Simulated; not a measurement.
# BN, B71N72 defect cell: relaxing cell and atoms, relaxing the atoms and single point

Aim: for BN, B71N72 defect cell, 5 runs in a chain (relaxing cell and atoms, relaxing the atoms and single point).

The COD entry's cell or inner coordinates are ideal or old and differ from later refinements, so a difference from it is no clean test against experiment.

Computed with an electronic-structure code (DFT PBE+D3(BJ), scalar-relativistic, plane waves, PAW, and further levels as typed in the inputs, unless a step's input says otherwise).

**What was measured.**

Q: Is the gap direct or indirect, and at what energy does it appear?

A: In bulk crystals it is indirect. Photoluminescence at 8 K from crystals grown at high pressure and temperature shows phonon-assisted lines at 5.76, 5.79, 5.86 and 5.89 eV, which the authors take as proof of an indirect gap [3]. Reflectance of a bulk crystal at 10 K has a maximum at 6.1 eV, assigned to direct excitons [6]. A film laid down on sapphire by pulsed laser deposition absorbs most strongly near 214 nm at room temperature, and a Tauc plot was read as a direct gap of about 5.95 eV [8]. That reading is doubtful as a band gap, since the Tauc construction assumes band-to-band absorption without excitonic effects and the edge here is strongly excitonic. An exciton lies below the quasiparticle gap of its own kind, direct or indirect, by its binding energy, some tenths of an eV, and the phonon-assisted lines lie lower still by the energy of the emitted phonon.

Q: How wide are the valence bands?

A: Angle-resolved photoemission at 25 K, on a bulk-like flake exfoliated onto Nb-doped TiO₂, gives 6.8 eV for the π band and 19.4 eV for the π and σ bands together [5].

Q: What are the zone-centre phonon frequencies?

A: The high-frequency in-plane E₂g Raman mode lies at 1366.6 ± 0.2 cm⁻¹ as a mean over six bulk crystals [1], and at 1365.46 ± 0.04 cm⁻¹ in a floating-zone crystal of natural isotopic composition at 295 K [2]. The difference of 1.1 cm⁻¹ exceeds both stated errors and may come from spectrometer calibration. The interlayer shear mode of the same floating-zone crystal is at 51.78 ± 0.09 cm⁻¹ [2]. The infrared-active in-plane E₁u TO mode, fitted to room-temperature reflectance of three epitaxial films on sapphire between 8 and 60 nm thick, falls between 1367.15 and 1368.66 cm⁻¹ [7]; strain may contribute to this spread.

Q: How strongly do the layers bind?

A: Force microscopy on small mesas in ambient air at room temperature gives a cohesion energy of 0.326 ± 0.026 J/m² when the layers are pulled apart and 0.372 ± 0.015 J/m² when they are sheared [4]. The authors suggest that a little friction raises the shear result [4]. The first value is therefore the better one to set beside a calculated interlayer binding energy.

Q: What does pressure do?

A: Earlier work quoted in [3] found that the absorption edge moves down by 36 ± 1 meV/GPa up to 2.3 GPa. Other earlier measurements, also quoted there, show the high- and low-frequency E₂g modes rising by about 4 and 5 cm⁻¹/GPa between 0 and 11 GPa, and place the change to wurtzite BN near 13 GPa [3]. That pressure probably marks a kinetic onset on compression, so it is not a test of the enthalpy crossing between the two phases.

Sources

[1] "Raman Signature and Phonon Dispersion of Atomically Thin Boron Nitride" (2020, arXiv:2008.01656)
[2] "Growth of hexagonal BN crystals by traveling-solvent floating zone" (2024, arXiv:2412.17195)
[3] "Spontaneous emission of color centers at 4eV in hexagonal boron nitride under hydrostatic pressure" (2019, arXiv:1905.07985)
[4] "Direct measurements of interfacial adhesion in 2D materials and van der Waals heterostructures in ambient air" (2020, doi:10.1038/s41467-020-19411-7)
[5] "Electronic Structure of Exfoliated and Epitaxial Hexagonal Boron Nitride" (2018, arXiv:1807.11252)
[6] "Direct band-gap crossover in epitaxial monolayer boron nitride" (2019, doi:10.1038/s41467-019-10610-5)
[7] "Temperature induced giant shift of phonon energy in epitaxial boron nitride layers" (2022, arXiv:2204.12905)
[8] "Unidirectional domain growth of hexagonal boron nitride thin films" (2022, arXiv:2208.09469)

Compared below:

A printed reference work, textbook reports, for a bulk crystal of BN: lattice constant a 2.504 Å; lattice constant c 6.6612 Å.

The results are compared with them further down.

## Step 1: The system as given

Symmetry: P6_3/mmc, No. 194, hexagonal system. The conventional cell has a = 2.498 Å, b = 2.498 Å, c = 6.636 Å, α = 90.00°, β = 90.00°, γ = 120.00°. Around B (site symmetry -6m2) lie 3 N at 1.44 Å. N (site symmetry -6m2) is surrounded by 3 B at 1.44 Å.

Structure file:

```cif
data_structure
_symmetry_space_group_name_H-M 'P6_3/mmc'
_symmetry_Int_Tables_number 194
_cell_length_a 2.4982
_cell_length_b 2.4982
_cell_length_c 6.6357
_cell_angle_alpha 90.000
_cell_angle_beta 90.000
_cell_angle_gamma 120.000
_cell_volume 35.87
loop_
_atom_site_label
_atom_site_type_symbol
_atom_site_symmetry_multiplicity
_atom_site_Wyckoff_symbol
_atom_site_fract_x
_atom_site_fract_y
_atom_site_fract_z
_atom_site_occupancy
B1 B 2 c 0.33333 0.66667 0.25000 1
N1 N 2 d 0.33333 0.66667 0.75000 1
```

The structure rests on an entry of the Crystallography Open Database; cell or positions may have been set otherwise for this series.

## Step 2: Relaxing cell and atoms: BN, no spin

input.yaml reads:

```yaml
crystal:
  lattice:
    - [2.49824, 0.0, 0.0]
    - [-1.24912, 2.1635393048, 0.0]
    - [0.0, 0.0, 6.6357]
  atoms:
    - { symbol: B, position: [0.3333333333, 0.6666666667, 0.25] }
    - { symbol: B, position: [0.6666666667, 0.3333333333, 0.75] }
    - { symbol: "N", position: [0.3333333333, 0.6666666667, 0.75] }
    - { symbol: "N", position: [0.6666666667, 0.3333333333, 0.25] }
scf:
  occupations: { method: fixed }
output:
  forces: true
  stress: true
  eigenvalues: true
kpoints:
  mp_grid: { grid: [12, 12, 4] }
hamiltonian:
  xc: pbe
  dispersion: d3bj
relax:
  f_tol: 0.003
  cell: { stress_tol: 0.02, p_target: 0 }
```

Command:

```console
$ dft run input.yaml --threads 8 --pin off --max-ram 20480MiB --backend cpu --events-out ev --progress --plain --runs-dir out
```

The log of the run:

```text
Warning: RAYON_NUM_THREADS=8 ignored (pool sized by the plan → 8); use --threads N
Engine: dft, aarch64-unknown-linux-gnu
Pseudopotentials: kind: paw
Pseudopotential: B, paw, valence charge 3, recommended cutoff 420 eV (normal), B.paw
Pseudopotential: N, paw, valence charge 5, recommended cutoff 420 eV (normal), N.paw
Functional definition: PBE
  parameter kappa = 0.804
  parameter beta = 0.06672455060314922
  exchange = pbe_x(kappa = kappa, mu = beta*pi^2/3)
  correlation = pbe_c(beta = beta)
Crystal: 4 atoms, lattice volume = 35.866 Å³
Basis set: ecut = 420 eV, 689 PW (Γ), exchange–correlation on 36×36×90 points (8 copies of the dense FFT grid, shifted against one another)
Bands: 12, of which v1, the nominal top of the filled ones, is band 8 counted from 1 (7 counted from 0)
Symmetry: 24 space group operations
Space group: P63/mmc (ITA 194), of the structure as read, at distance tolerance 3.3e-5 Å
k-points: 57 of 576
Non-local potential: B, projectors of the file, l = 0: 2, l = 1: 2, l = 2: 1
Non-local potential: N, projectors of the file, l = 0: 2, l = 1: 2, l = 2: 1
PAW form: soft (Blöchl's): semilocal exchange-correlation on the pseudo side does not see the compensation charge
PAW one-centre angular grid: B, 110 points (default); XC on 64 Gauss nodes
PAW one-centre angular grid: N, 110 points (default); XC on 64 Gauss nodes
Initial density: superposition of atomic densities (neutral atoms: chi_scale 0, normalization atom), corrected by the library's trained network
Initial wavefunctions: pseudopotential atomic-orbital guess
Functional: x = pbe(κ = 0.804, μ = 0.2195149727645171), c = pbe(β = 0.06672455060314922)
SCF iter   1: F=—  HF=-1085.368210 eV  |F-HF|=—  |Δ(HF+E_count)|=         —  Δρ=1.47e-3  dr2=2.09e-4  ethr=1.77e-3  ⟨swp⟩=5.0  Hψ=3575  notcnv=0  defer=104
preconditioner: auto → none  [insulator: Δε(μ)=4.289 eV  Ē_g=15.892 eV  n_scr=4 (ndim 8)  ℏωp=24.8 eV  f_vac=0.022  ε∞_Penn≈3.4]
SCF iter   2: F=—  HF=-1085.369251 eV  |F-HF|=—  |Δ(HF+E_count)|=   1.04e-3  Δρ=7.41e-4  dr2=4.19e-5  ethr=1.31e-6  ⟨swp⟩=2.3  Hψ=1675  notcnv=0  defer=114
SCF iter   3: F=—  HF=-1085.369556 eV  |F-HF|=—  |Δ(HF+E_count)|=   3.05e-4  Δρ=3.30e-4  dr2=8.79e-6  ethr=2.62e-7  ⟨swp⟩=2.0  Hψ=1221  notcnv=0  defer=108
iter 4 did not close the SCF: its close was put off for the readings that it lacked (scf_convergence_deferred on its scf_iter line)
SCF iter   4: F=-1085.369627 eV  HF=-1085.369627 eV  |F-HF|=3.41e-7  |Δ(HF+E_count)|=   7.07e-5  Δρ=2.37e-5  dr2=6.97e-8  ethr=5.49e-8  ⟨swp⟩=2.0  Hψ=1185  notcnv=0  defer=114
iter 5 did not close the SCF: its close was put off for the readings that it lacked (scf_convergence_deferred on its scf_iter line)
SCF iter   5: F=-1085.369627 eV  HF=-1085.369627 eV  |F-HF|=5.64e-9  |Δ(HF+E_count)|=   3.73e-7  Δρ=4.65e-6  dr2=5.04e-9  ethr=4.35e-10  ⟨swp⟩=2.0  Hψ=1136  notcnv=0  defer=114
SCF iter   6: F=-1085.369627 eV  HF=-1085.369627 eV  |F-HF|=2.28e-10  |Δ(HF+E_count)|=   8.02e-9  Δρ=5.99e-7  dr2=6.97e-11  ethr=3.15e-11  ⟨swp⟩=4.8  Hψ=3309  notcnv=0
SCF 1 converged in 6 iterations: F = -1085.369627 eV  dr2 = 6.97e-11
relax step   1: F+E_penalty+E_count = -1085.36962716 eV  Δ(F+E_penalty+E_count) = +0.000e0 eV  max|allowed force component| = 7.401e-16 eV/Å  Δτ_max = 0.0000 Å  P = +2.349 GPa  Ω = 35.866 Å³  (6 SCF iters, dr2 threshold 1.00e-7 eV, accepted)
Crystal: 4 atoms, lattice volume = 35.933 Å³
Basis set: ecut = 420 eV, 713 PW (Γ), exchange–correlation on 36×36×90 points (8 copies of the dense FFT grid, shifted against one another)
Initial density: handed on by an earlier stage of this run
Initial wavefunctions: those handed on with the density
iter 1 solved again at ethr=2.24e-6 eV; its pass at ethr=3.10e-3 eV (dr2=3.58e-4 eV) is discarded
SCF iter   1: F=—  HF=-1085.371897 eV  |F-HF|=—  |Δ(HF+E_count)|=         —  Δρ=1.20e-3  dr2=4.38e-4  ethr=2.24e-6  ⟨swp⟩=2.0  Hψ=4091  notcnv=0  defer=112
preconditioner: auto → none  [insulator: Δε(μ)=4.272 eV  Ē_g=15.841 eV  n_scr=4 (ndim 8)  ℏωp=24.8 eV  f_vac=0.019  ε∞_Penn≈3.4]
SCF iter   2: F=—  HF=-1085.371747 eV  |F-HF|=—  |Δ(HF+E_count)|=   1.50e-4  Δρ=4.62e-4  dr2=4.43e-5  ethr=2.24e-6  ⟨swp⟩=2.0  Hψ=1208  notcnv=0  defer=113
SCF iter   3: F=—  HF=-1085.371729 eV  |F-HF|=—  |Δ(HF+E_count)|=   1.82e-5  Δρ=1.62e-4  dr2=5.03e-6  ethr=2.77e-7  ⟨swp⟩=2.1  Hψ=1101  notcnv=0  defer=114
SCF iter   4: F=-1085.371729 eV  HF=-1085.371729 eV  |F-HF|=9.92e-8  |Δ(HF+E_count)|=   4.06e-7  Δρ=3.10e-5  dr2=1.38e-7  ethr=2.50e-9  ⟨swp⟩=6.4  Hψ=4758  notcnv=0
SCF 2 converged in 4 iterations: F = -1085.371729 eV  dr2 = 1.38e-7
relax step   2: F+E_penalty+E_count = -1085.37172872 eV  Δ(F+E_penalty+E_count) = -2.102e-3 eV  max|allowed force component| = 1.481e-15 eV/Å  Δτ_max = 0.0000 Å  P = +0.848 GPa  Ω = 35.933 Å³  energy of the carried Pulay correction = -1.820e-4 eV  (4 SCF iters, dr2 threshold 4.00e-7 eV, accepted)
Crystal: 4 atoms, lattice volume = 35.992 Å³
iter 1 solved again at ethr=9.24e-7 eV; its pass at ethr=3.10e-3 eV (dr2=1.48e-4 eV) is discarded
SCF iter   1: F=—  HF=-1085.371945 eV  |F-HF|=—  |Δ(HF+E_count)|=         —  Δρ=7.16e-4  dr2=1.69e-4  ethr=9.24e-7  ⟨swp⟩=2.4  Hψ=4048  notcnv=0  defer=85
preconditioner: auto → none  [insulator: Δε(μ)=4.269 eV  Ē_g=15.818 eV  n_scr=4 (ndim 8)  ℏωp=24.8 eV  f_vac=0.019  ε∞_Penn≈3.4]
SCF iter   2: F=—  HF=-1085.371881 eV  |F-HF|=—  |Δ(HF+E_count)|=   6.41e-5  Δρ=2.85e-4  dr2=1.73e-5  ethr=9.24e-7  ⟨swp⟩=2.0  Hψ=1142  notcnv=0  defer=104
SCF iter   3: F=—  HF=-1085.371876 eV  |F-HF|=—  |Δ(HF+E_count)|=   4.72e-6  Δρ=9.47e-5  dr2=1.92e-6  ethr=1.08e-7  ⟨swp⟩=2.2  Hψ=1124  notcnv=0  defer=107
SCF iter   4: F=-1085.371876 eV  HF=-1085.371876 eV  |F-HF|=3.11e-8  |Δ(HF+E_count)|=   2.36e-7  Δρ=1.89e-5  dr2=4.70e-8  ethr=2.50e-9  ⟨swp⟩=7.7  Hψ=4434  notcnv=0
SCF 3 converged in 4 iterations: F = -1085.371876 eV  dr2 = 4.70e-8
relax step   3: F+E_penalty+E_count = -1085.37187611 eV  Δ(F+E_penalty+E_count) = -1.474e-4 eV  max|allowed force component| = 4.267e-16 eV/Å  Δτ_max = 0.0000 Å  P = +0.014 GPa  Ω = 35.992 Å³  energy of the carried Pulay correction = -3.738e-4 eV  (4 SCF iters, dr2 threshold 4.00e-7 eV, accepted)
Crystal: 4 atoms, lattice volume = 35.994 Å³
iter 1 solved again at ethr=6.70e-10 eV; its pass at ethr=3.10e-3 eV (dr2=1.07e-7 eV) is discarded
SCF iter   1: F=—  HF=-1085.371876 eV  |F-HF|=—  |Δ(HF+E_count)|=         —  Δρ=2.44e-5  dr2=1.08e-7  ethr=6.70e-10  ⟨swp⟩=1.0  Hψ=3636  notcnv=0
preconditioner: auto → none  [insulator: Δε(μ)=4.275 eV  Ē_g=15.824 eV  n_scr=4 (ndim 8)  ℏωp=24.8 eV  f_vac=0.019  ε∞_Penn≈3.4]
SCF iter   2: F=—  HF=-1085.371869 eV  |F-HF|=—  |Δ(HF+E_count)|=   6.92e-6  Δρ=1.29e-5  dr2=1.96e-8  ethr=6.70e-10  ⟨swp⟩=2.4  Hψ=1104  notcnv=0
SCF iter   3: F=—  HF=-1085.371869 eV  |F-HF|=—  |Δ(HF+E_count)|=   1.03e-8  Δρ=4.68e-6  dr2=4.90e-9  ethr=1.22e-10  ⟨swp⟩=2.4  Hψ=1160  notcnv=0
SCF iter   4: F=-1085.371869 eV  HF=-1085.371869 eV  |F-HF|=3.39e-11  |Δ(HF+E_count)|=   1.04e-9  Δρ=4.59e-7  dr2=3.85e-11  ethr=6.48e-12  ⟨swp⟩=2.7  Hψ=2728  notcnv=0
SCF 4 converged in 4 iterations: F = -1085.371869 eV  dr2 = 3.85e-11
relax step   4: F+E_penalty+E_count = -1085.37186879 eV  Δ(F+E_penalty+E_count) = +7.315e-6 eV  max|allowed force component| = 2.683e-16 eV/Å  Δτ_max = 0.0000 Å  P = +0.001 GPa  Ω = 35.994 Å³  energy of the carried Pulay correction = -3.812e-4 eV  (4 SCF iters, dr2 threshold 1.04e-9 eV, accepted)
Initial wavefunctions: pseudopotential atomic-orbital guess (no wavefunctions were taken with the density)
iter 1 solved again at ethr=1.19e-7 eV; its pass at ethr=3.10e-3 eV (dr2=1.90e-5 eV) is discarded
SCF iter   1: F=—  HF=-1085.372232 eV  |F-HF|=—  |Δ(HF+E_count)|=         —  Δρ=4.25e-5  dr2=5.27e-8  ethr=1.19e-7  ⟨swp⟩=3.1  Hψ=5259  notcnv=0  defer=114
preconditioner: auto → none  [insulator: Δε(μ)=4.274 eV  Ē_g=15.824 eV  n_scr=4 (ndim 8)  ℏωp=24.8 eV  f_vac=0.019  ε∞_Penn≈3.4]
SCF iter   2: F=—  HF=-1085.372230 eV  |F-HF|=—  |Δ(HF+E_count)|=   2.73e-6  Δρ=2.13e-5  dr2=1.31e-8  ethr=3.30e-10  ⟨swp⟩=2.5  Hψ=1145  notcnv=0  defer=55
SCF iter   3: F=—  HF=-1085.372231 eV  |F-HF|=—  |Δ(HF+E_count)|=   1.37e-6  Δρ=3.61e-6  dr2=2.79e-9  ethr=8.16e-11  ⟨swp⟩=2.0  Hψ=1136  notcnv=0  defer=55
SCF iter   4: F=—  HF=-1085.372231 eV  |F-HF|=—  |Δ(HF+E_count)|=   8.59e-9  Δρ=4.85e-7  dr2=3.18e-11  ethr=1.74e-11  ⟨swp⟩=2.0  Hψ=1082  notcnv=0  defer=55
SCF iter   5: F=-1085.372231 eV  HF=-1085.372231 eV  |F-HF|=1.14e-12  |Δ(HF+E_count)|=  3.05e-11  Δρ=1.04e-7  dr2=2.52e-12  ethr=1.00e-12  ⟨swp⟩=8.2  Hψ=3946  notcnv=0
SCF 5 converged in 5 iterations: F = -1085.372231 eV  dr2 = 2.52e-12
relax step   5: F+E_penalty+E_count = -1085.37223106 eV  Δ(F+E_penalty+E_count) = -3.623e-4 eV  max|allowed force component| = 2.671e-16 eV/Å  Δτ_max = 0.0000 Å  P = +0.020 GPa  Ω = 35.994 Å³  stress off target by 3.78e-2 GPa  SCF on the basis re-selected at this cell (its energy is not comparable with the rows above)  (5 SCF iters)
basis re-selected at this cell: Δ(F+E_penalty+E_count) = -3.623e-4 eV, ΔP = +0.019 GPa vs the last step (what re-selecting the basis moved, of the pressure what is left beyond the Pulay correction that the steps carried, after the strain that the cell walked since its last selection, with what the two solves' SCF thresholds leave and, on support functions, any second-order correction that the steps lacked; it is no measure of the basis error at this ecutwfc). This SCF's stress stands 3.78e-2 GPa from its target on what of the cell is left free (relax.cell.stress_tol is 2.00e-2 GPa) and its largest allowed force component is 2.67e-16 eV/Å (relax.f_tol is 3.00e-3 eV/Å): not within both, so this SCF does not close the relaxation
iter 1 solved again at ethr=1.62e-10 eV; its pass at ethr=3.10e-3 eV (dr2=2.59e-8 eV) is discarded
SCF iter   1: F=—  HF=-1085.372248 eV  |F-HF|=—  |Δ(HF+E_count)|=         —  Δρ=1.67e-5  dr2=4.32e-8  ethr=1.62e-10  ⟨swp⟩=2.9  Hψ=4246  notcnv=0
preconditioner: auto → none  [insulator: Δε(μ)=4.274 eV  Ē_g=15.823 eV  n_scr=4 (ndim 8)  ℏωp=24.8 eV  f_vac=0.019  ε∞_Penn≈3.4]
SCF iter   2: F=—  HF=-1085.372241 eV  |F-HF|=—  |Δ(HF+E_count)|=   6.94e-6  Δρ=7.27e-6  dr2=8.36e-9  ethr=1.62e-10  ⟨swp⟩=2.0  Hψ=1042  notcnv=0
SCF iter   3: F=-1085.372241 eV  HF=-1085.372241 eV  |F-HF|=5.97e-10  |Δ(HF+E_count)|=   4.89e-9  Δρ=3.14e-6  dr2=2.05e-9  ethr=2.23e-11  ⟨swp⟩=5.0  Hψ=3362  notcnv=0
SCF 6 converged in 3 iterations: F = -1085.372241 eV  dr2 = 2.05e-9
relax step   6: F+E_penalty+E_count = -1085.37224110 eV  Δ(F+E_penalty+E_count) = -1.004e-5 eV  max|allowed force component| = 1.492e-16 eV/Å  Δτ_max = 0.0000 Å  P = -0.003 GPa  Ω = 35.992 Å³  energy of the carried Pulay correction = +9.386e-6 eV  (3 SCF iters, dr2 threshold 3.57e-9 eV, accepted)
iter 1 solved again at ethr=1.14e-7 eV; its pass at ethr=3.10e-3 eV (dr2=1.83e-5 eV) is discarded
SCF iter   1: F=—  HF=-1085.372231 eV  |F-HF|=—  |Δ(HF+E_count)|=         —  Δρ=4.46e-6  dr2=3.24e-9  ethr=1.14e-7  ⟨swp⟩=3.1  Hψ=5255  notcnv=0  defer=114
eigensolver tolerance schedule: the retry pair's looser diagonalisation over-reported the residual by 5657.36 of it (diagonalisation noise at 0.26 of the residual, at the tolerance the schedule requests for it); recorded, not acted on — ethr = c·dr2/N_el stays at c = 1.0e-1
SCF iter   2: F=—  HF=-1085.372227 eV  |F-HF|=—  |Δ(HF+E_count)|=   4.55e-6  Δρ=2.10e-6  dr2=8.10e-10  ethr=2.02e-11  ⟨swp⟩=2.9  Hψ=1314  notcnv=0  defer=55
SCF iter   3: F=—  HF=-1085.372227 eV  |F-HF|=—  |Δ(HF+E_count)|=  7.06e-10  Δρ=1.08e-6  dr2=1.01e-10  ethr=5.06e-12  ⟨swp⟩=2.2  Hψ=1067  notcnv=0  defer=55
SCF iter   4: F=—  HF=-1085.372227 eV  |F-HF|=—  |Δ(HF+E_count)|=  7.46e-10  Δρ=1.88e-7  dr2=7.90e-12  ethr=1.00e-12  ⟨swp⟩=2.2  Hψ=1054  notcnv=0  defer=55
SCF iter   5: F=-1085.372227 eV  HF=-1085.372227 eV  |F-HF|=0.00e0  |Δ(HF+E_count)|=  2.27e-12  Δρ=4.86e-8  dr2=4.90e-13  ethr=1.00e-12  ⟨swp⟩=7.8  Hψ=3744  notcnv=0
SCF 7 converged in 5 iterations: F = -1085.372227 eV  dr2 = 4.90e-13
relax step   7: F+E_penalty+E_count = -1085.37222680 eV  Δ(F+E_penalty+E_count) = +1.430e-5 eV  max|allowed force component| = 8.327e-17 eV/Å  Δτ_max = 0.0000 Å  P = -0.004 GPa  Ω = 35.992 Å³  stress off target by 1.24e-2 GPa  SCF on the basis re-selected at this cell (its energy is not comparable with the rows above)  (5 SCF iters)
basis re-selected at this cell: Δ(F+E_penalty+E_count) = +1.430e-5 eV, ΔP = -0.001 GPa vs the last step (what re-selecting the basis moved, of the pressure what is left beyond the Pulay correction that the steps carried, after the strain that the cell walked since its last selection, with what the two solves' SCF thresholds leave and, on support functions, any second-order correction that the steps lacked; it is no measure of the basis error at this ecutwfc). This SCF's stress stands 1.24e-2 GPa from its target on what of the cell is left free (relax.cell.stress_tol is 2.00e-2 GPa) and its largest allowed force component is 8.33e-17 eV/Å (relax.f_tol is 3.00e-3 eV/Å): within both
SCF converged after 5 iterations
Free energy (F): -1085.372227 eV
Harris-Foulkes:  -1085.372227 eV  (|F-HF|=0.00e0)
Internal energy: -1085.372227 eV  (E = F + TS)
E sigma→0 (E₀):  -1085.372227 eV
Fermi energy:    4.766528 eV
--- Per-component energies (eV) ---
  E_band       = -37.483319
  E_kinetic    = 366.655557
  E_local      = -688.800660  (includes V_loc(G=0)·N_el)
  E_nonlocal   = 115.601871
  E_hartree    = 221.748105
  E_xc         = -184.394897
  E_vxc        = -228.775309  (∫ρ·V_xc dr)
  E_paw        = -413.613650  (= ΣΔE_a)
  E_vpaw       = -45.661209  (= ΣTr[D̂ρ^β])
  E_aug_tail   = 0.000205  (compensation charges beyond the density's cutoff)
  E_ewald      = -502.002608
  E_disp       = -0.566149  (pairwise vdW)
  E_smearing   = -0.000000  (= −TS)
  E_closure    = -0.000000  (closes the sum)
  Σ components = -1085.372227   (vs F -1085.372227, Δ=0.00e0)
--- Forces (eV/Å), atoms counted from 1 ---
  atom   1  B      0.00000000     0.00000000     0.00000000
  atom   2  B      0.00000000     0.00000000    -0.00000000
  atom   3  N      0.00000000     0.00000000     0.00000000
  atom   4  N      0.00000000    -0.00000000    -0.00000000
  max |Σ_I F_I| component: 2.59e-16 eV/Å
--- Stress (GPa, compression-positive) ---
        0.000430       0.000000      -0.000000
        0.000000       0.000430      -0.000000
       -0.000000      -0.000000      -0.012391
  P = ⅓ Tr σ = -0.0038 GPa (-0.038 kbar)
--- Band table (eV; the first three rows and the last of 57) ---
  k-point 0: bands = ["-13.0154", "-12.7124", "-1.4479", "0.7170", "3.4344", "3.4344", "3.4720", "3.4720", "10.0531", "15.1162", "16.3164", "16.3164"]
  k-point 1: bands = ["-12.9733", "-12.7593", "-1.1842", "0.3248", "3.4402", "3.4402", "3.4673", "3.4673", "10.7591", "14.2265", "16.3350", "16.3350"]
  k-point 2: bands = ["-12.8688", "-12.8688", "-0.4906", "-0.4906", "3.4534", "3.4534", "3.4534", "3.4534", "12.4327", "12.4327", "16.3793", "16.3793"]
  k-point 56: bands = ["-9.2074", "-9.2074", "-3.1086", "-3.1086", "-2.3792", "-2.3792", "4.7665", "4.7665", "9.4041", "9.4041", "16.7782", "16.7782"]
--- Relaxed structure (5 steps of the walk, 5 accepted, 2 SCFs on fresh bases) ---
  F+E_penalty+E_count = -1085.37222680 eV   max|allowed force component| = 8.327e-17 eV/Å   (the final SCF, on the basis selected at the relaxed cell)
  cell:  # Å, volume = 35.9924 Å³
    - [2.5064232679449705, -1.1162633012840794e-33, 0.0]
    - [-1.2532116339724853, 2.170626222676755, 1.0092324125116022e-20]
    - [0.0, 3.095374096011201e-20, 6.615636852575775]
  atoms:
    - { symbol: B, position: [0.33333333333333337, 0.6666666666666667, 0.25] }
    - { symbol: B, position: [0.6666666666666667, 0.33333333333333337, 0.75] }
    - { symbol: N, position: [0.33333333333333337, 0.6666666666666667, 0.75] }
    - { symbol: N, position: [0.6666666666666667, 0.33333333333333337, 0.25] }
```

Wall time 2.2 s (8 threads of Arm Neoverse V2, shared host); peak memory 0.33 GiB.

The steps of the relaxation:

| step | E - E(step 1) (eV/cell) | largest force component (eV/Å) | pressure (GPa) | volume (Å³) |
| --- | --- | --- | --- | --- |
| 1 | 0.0000 | 0.0000 | 2.35 | 35.87 |
| 2 | -0.0021 | 0.0000 | 0.85 | 35.93 |
| 3 | -0.0022 | 0.0000 | 0.01 | 35.99 |
| 4 | -0.0022 | 0.0000 | 0.00 | 35.99 |
| 5 | -0.0026 | 0.0000 | 0.02 | 35.99 |
| 6 | -0.0026 | 0.0000 | 0.00 | 35.99 |
| 7 | -0.0026 | 0.0000 | 0.00 | 35.99 |

Step 1 is the start. Steps 5, 7 each repeat the geometry before them on a plane-wave basis chosen anew, so the energy can jump there without any move.

«Before» is this run's own start.

|  | before | after | change |
| --- | --- | --- | --- |
| a (Å) | 2.498 | 2.506 | +0.3 % |
| b (Å) | 2.498 | 2.506 | +0.3 % |
| c (Å) | 6.636 | 6.616 | -0.3 % |
| volume (Å³/atom) | 8.97 | 9.00 | +0.4 % |
| shortest distance (Å) | 1.442 | 1.447 | +0.3 % |
| space group (0.01 Å) | P6_3/mmc | P6_3/mmc | same |

Forces and stress were held to the start's 24 operations: a distortion of lower symmetry was not tested.

(Part 1 of 4 ends here.)
